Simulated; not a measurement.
# HNO2 (nitrous acid): levels of theory compared

We compute a comparison of 6 runs (CAM-B3LYP/STO-3G, PBE/STO-3G, SVWN5/STO-3G, UB3LYP/STO-3G, BCCD(T)/STO-3G, FCI/STO-3G) of HNO2 (nitrous acid). 

The results are computed with an electronic-structure code.

61 further runs of the same task are left out: 1 that didn't finish, 60 set aside as unsound or not needed.

**What is known from experiment.**

Nitrous acid has planar trans and cis conformers, which need separate calculations. For the ideal gas at 0 K, a reference work gives formation enthalpies from the elements of $-17.37 \pm 0.32$ kcal/mol (trans) and $-16.85 \pm 0.32$ kcal/mol (cis) [1]. Another compilation gives $-78.66$ and $-76.57$ kJ/mol, respectively, for the gas [2]; these fit room temperature rather than 0 K, since the thermal shift makes the formation enthalpy more negative by roughly 6 kJ/mol. Both place trans lower, by $0.52$ kcal/mol [1] and $2.09$ kJ/mol [2]. Zero-point energy makes the 0 K formation enthalpies less negative than static reaction energies, by roughly 5 kcal/mol. The total dipole moment of the gas-phase cis conformer is compiled as $1.423$ D [4].

Infrared spectra were taken at 11 K in solid argon, on material sublimed from electron-irradiated ice and redeposited with the argon; both conformers were identified by comparison with literature band positions [3]. The trans lines include the O–H stretch at $3568.4$ cm$^{-1}$, the N=O stretch at $1688.1$ cm$^{-1}$ and, as the lower member of a close pair, the N–O–H bend at $1263.8$ cm$^{-1}$ [3]. For cis, the N=O stretch lies at $1632.8$ cm$^{-1}$ and the N–O stretch at $850.2$ cm$^{-1}$ [3]. These are anharmonic fundamentals of a molecule held in a matrix. A harmonic calculation should place the O–H stretch higher, by roughly 200 cm$^{-1}$, mostly through anharmonicity, with a smaller contribution from the lowering of this mode by argon.

Sources

[1] a printed reference work, on enthalpies of formation of small gas molecules
[2] a printed reference work, on thermochemical data and chemical exergy of inorganic compounds
[3] "VIZSLA -- Versatile Ice Zigzag Sublimation Setup for Laboratory Astrochemistry" (2021, arXiv:2107.00445)
[4] a printed reference work, on electric dipole moments of small molecules

The runs below aren't set against these values.

## 1. The structure to begin with

HNO2: 4 atoms, total charge 0, spin state singlet. SMILES: `O=NO`. The O3–N2 distance was set to 1.747 Å, away from the relaxed value.

Bond lengths: O1–N2 1.162 Å, O3–H4 0.967 Å. A long bond or contact: N2–O3 1.747 Å.

## 2. The energy at CAM-B3LYP/STO-3G (run 1)

Input file run.yaml:

```yaml
crystal:
  periodic: [false, false, false]
  atoms:
    - symbol: O
      position_ang: [0.584360, -0.166298, 1.654778]
    - symbol: "N"
      position_ang: [0.490860, -0.632928, 0.594888]
    - symbol: O
      position_ang: [-0.362650, 0.434660, -0.492650]
    - symbol: H
      position_ang: [-0.371140, -0.062490, -1.321980]
basis:
  gaussian:
    orbitals: STO-3G
hamiltonian:
  xc: {name: CAM-B3LYP}
accuracy: high
```

Launch:

```console
$ dft run run.yaml --threads 1 --pin off --max-ram 3480MiB --events-out events.jsonl --progress --plain --runs-dir runs
```

What it wrote:

```text
Warning: RAYON_NUM_THREADS=1 ignored (pool sized by the plan → 1); use --threads N
Functional definition: CAM-B3LYP
  name "CAM-B3LYP"
  parameter alpha = 0.19
  parameter beta = 0.46
  parameter omega = 0.33/bohr
  parameter ac = 0.81
  exchange = (1 - alpha - beta)*b88_x + beta*b88_x_sr(omega) + alpha*exact_x + beta*exact_x_lr(omega)
  correlation = (1 - ac)*vwn5_c + ac*lyp_c
273 factors; integrals over basis functions are off by at most 3.2e-8 eV
138 factors; integrals over basis functions are off by at most 6.5e-10 eV
mean field evaluation 1: about -5513.3480 eV, gradient 3.0e1 eV
mean field evaluation 2: about -5449.7484 eV, gradient 1.3e2 eV
mean field evaluation 4: about -5517.2256 eV, gradient 5.0e0 eV
mean field evaluation 8: about -5517.3019 eV, gradient 2.6e-1 eV
mean field evaluation 16: about -5517.3023 eV, gradient 4.1e-6 eV
mean field -5517.30232927 eV, -202.7571208388 hartree, gradient 1.5e-8 eV, S^2 0.000000; 0 other end points of the search recorded, 0 dependent functions left out
reference -5517.30233908 eV, -202.7571211993 hartree; 12, 12 occupied and 4, 4 virtual orbitals, 273 factors
Total energy: -5517.30233908 eV, -202.7571211993 hartree
```

Wall time 0.58 s (1 thread of Intel Xeon 6975P-C (Granite Rapids), shared host).

## 3. A single-point energy at PBE/STO-3G (run 2)

Input file molecule.yaml:

```yaml
basis:
  gaussian: {orbitals: STO-3G}
crystal:
  periodic: [false, false, false]
  atoms:
    - symbol: O
      position_ang: [0.584360, -0.166298, 1.654778]
    - symbol: N
      position_ang: [0.490860, -0.632928, 0.594888]
    - symbol: O
      position_ang: [-0.362650, 0.434660, -0.492650]
    - symbol: H
      position_ang: [-0.371140, -0.062490, -1.321980]
hamiltonian: {xc: {name: PBE}}
accuracy: high
```

Launch:

```console
$ dft run molecule.yaml --threads 1 --pin off --max-ram 3480MiB --events-out events.jsonl --progress --plain --runs-dir runs
```

What it wrote:

```text
Warning: RAYON_NUM_THREADS=1 ignored (pool sized by the plan → 1); use --threads N
Functional definition: PBE
  name "PBE"
  parameter kappa = 0.804
  parameter beta = 0.06672455060314922
  exchange = pbe_x(kappa = kappa, mu = beta*pi^2/3)
  correlation = pbe_c(beta = beta)
273 factors; integrals over basis functions are off by at most 3.2e-8 eV
mean field evaluation 1: about -5511.6504 eV, gradient 2.9e1 eV
mean field evaluation 2: about -5410.8465 eV, gradient 1.1e2 eV
mean field evaluation 4: about -5510.7194 eV, gradient 3.0e1 eV
mean field evaluation 8: about -5515.2470 eV, gradient 3.5e-2 eV
mean field -5515.19030448 eV, -202.6795053595 hartree, gradient 7.2e-8 eV, S^2 0.000000; 0 other end points of the search recorded, 0 dependent functions left out
reference -5515.19030571 eV, -202.6795054046 hartree; 12, 12 occupied and 4, 4 virtual orbitals, 273 factors
Total energy: -5515.19030571 eV, -202.6795054046 hartree
```

Run time: 0.46 s. Hardware: 1 thread of Intel Xeon 6975P-C (Granite Rapids), shared host.

Runs 3 to 4 aren't shown in full; the table further down has their settings and results.

## 4. A single-point energy at BCCD(T)/STO-3G (run 5)

Input file job.yaml:

```yaml
crystal:
  periodic: [false, false, false]
  atoms:
    - {symbol: O, position_ang: [0.584360, -0.166298, 1.654778]}
    - {symbol: "N", position_ang: [0.490860, -0.632928, 0.594888]}
    - {symbol: O, position_ang: [-0.362650, 0.434660, -0.492650]}
    - {symbol: H, position_ang: [-0.371140, -0.062490, -1.321980]}
basis:
  gaussian: {orbitals: STO-3G}
correlation: {method: bccd_t, frozen_orbitals: {H: 0, "N": 1, O: 1}}
accuracy: high
scf: {omitted_lower_state_checks: [cluster_reference, increment]}
total_charge: 0
```

Launch:

```console
$ dft run job.yaml --threads 1 --pin off --max-ram 3480MiB --events-out events.jsonl --progress --plain --runs-dir runs
```

What it wrote, cut to the lines that bear on the results:

```text
Warning: RAYON_NUM_THREADS=1 ignored (pool sized by the plan → 1); use --threads N
Functional definition: HF
  name "HF"
[...]
273 factors; integrals over basis functions are off by at most 3.2e-8 eV
[...]
mean field -5492.60731918 eV, -201.8495959569 hartree, gradient 1.6e-8 eV, S^2 0.000000; 0 other end points of the search recorded, 0 dependent functions left out; unrestricted orbitals would lower it
3 core orbitals not correlated: weight in the atoms' cores, before any rotation towards them, 1.000 or more for the frozen orbitals, at most 0.000 for the correlated occupied ones
reference -5492.60731918 eV, -201.8495959569 hartree; 9, 9 occupied and 4, 4 virtual orbitals, 273 factors
second order -5.27041895 eV of doubles, -0.00000000 eV of singles
cycle   1  -5.67399797 eV  change   -4.0e-1 eV  update   1.2e-1
[...]
cycle  26  -6.14584082 eV  change  -2.4e-10 eV  update  5.0e-10
perturbative correction -0.37165396 eV, -0.0136580311 hartree
Total energy: -5499.12481396 eV, -202.0891094724 hartree
Checks for a lower state left out: cluster_reference, increment
```

Wall time 0.14 s (1 thread of Intel Xeon 6975P-C (Granite Rapids), shared host).

## 5. A single-point energy at FCI/STO-3G (run 6)

Input file molecule.yaml:

```yaml
crystal:
  periodic: [false, false, false]
  atoms:
    - {symbol: O, position_ang: [0.584360, -0.166298, 1.654778]}
    - {symbol: "N", position_ang: [0.490860, -0.632928, 0.594888]}
    - {symbol: O, position_ang: [-0.362650, 0.434660, -0.492650]}
    - {symbol: H, position_ang: [-0.371140, -0.062490, -1.321980]}
basis:
  gaussian: {orbitals: STO-3G}
correlation: {method: fci, frozen_orbitals: {H: 0, "N": 1, O: 1}}
accuracy: high
```

Launch:

```console
$ dft run molecule.yaml --threads 1 --pin off --max-ram 3480MiB --events-out events.jsonl --progress --plain --runs-dir runs
```

What it wrote:

```text
Warning: RAYON_NUM_THREADS=1 ignored (pool sized by the plan → 1); use --threads N
[... 2 set-up lines as earlier in the session ...]
  exchange = exact_x
  correlation = 0
273 factors; integrals over basis functions are off by at most 3.2e-8 eV
mean field evaluation 1: about -5487.8404 eV, gradient 3.1e1 eV
mean field evaluation 2: about -5487.9707 eV, gradient 3.1e1 eV
mean field evaluation 4: about -5492.3302 eV, gradient 4.9e0 eV
mean field evaluation 8: about -5492.6179 eV, gradient 1.2e-1 eV
mean field -5492.60731918 eV, -201.8495959569 hartree, gradient 1.6e-8 eV, S^2 0.000000; 0 other end points of the search recorded, 0 dependent functions left out; unrestricted orbitals would lower it
mean field evaluation 16: about -5492.7618 eV, gradient 9.2e0 eV
3 core orbitals not correlated: weight in the atoms' cores, before any rotation towards them, 1.000 or more for the frozen orbitals, at most 0.000 for the correlated occupied ones
reference -5492.60731918 eV, -201.8495959569 hartree; 9, 9 occupied and 4, 4 virtual orbitals, 273 factors
state -5499.26536623 eV, -202.0942746732 hartree
Total energy: -5499.26536623 eV, -202.0942746732 hartree
```

It took 1.4 s on 1 thread of Intel Xeon 6975P-C (Granite Rapids), shared host; peak memory 0.12 GiB.

## 6. Overview of the runs

| run | level | frozen core orbitals | energy (Eh) | wall time |
| --- | --- | --- | --- | --- |
| 1 | CAM-B3LYP/STO-3G | – | -202.757121 | 0.58 s |
| 2 | PBE/STO-3G | – | -202.679505 | 0.46 s |
| 3 | SVWN5/STO-3G | – | -201.345976 | 0.3 s |
| 4 | UB3LYP/STO-3G | – | -202.850396 | 0.81 s |
| 5 | BCCD(T)/STO-3G | 3 | -202.089109 | 0.14 s |
| 6 | FCI/STO-3G | 3 | -202.094275 | 1.4 s |

## 7. What came out

```
                                          quantity          value
                               run 6: total energy  -202.09427 Eh
run 6: correlation energy (3 core orbitals frozen)     -244.7 mEh
```

In words: Against full CI in this basis: BCCD(T) +5.2 mEh. Totals of different functionals can't be ranked against each other. In run 5 the log says that unrestricted orbitals would lower the reference, so the values rest on an unstable closed-shell determinant (other closed-shell runs at this shape may share the fault). In runs 1, 2, 3, 4, 5, 6 the basis is minimal, so the values are rough. All runs together took 3.7 s, the longest 1.4 s.
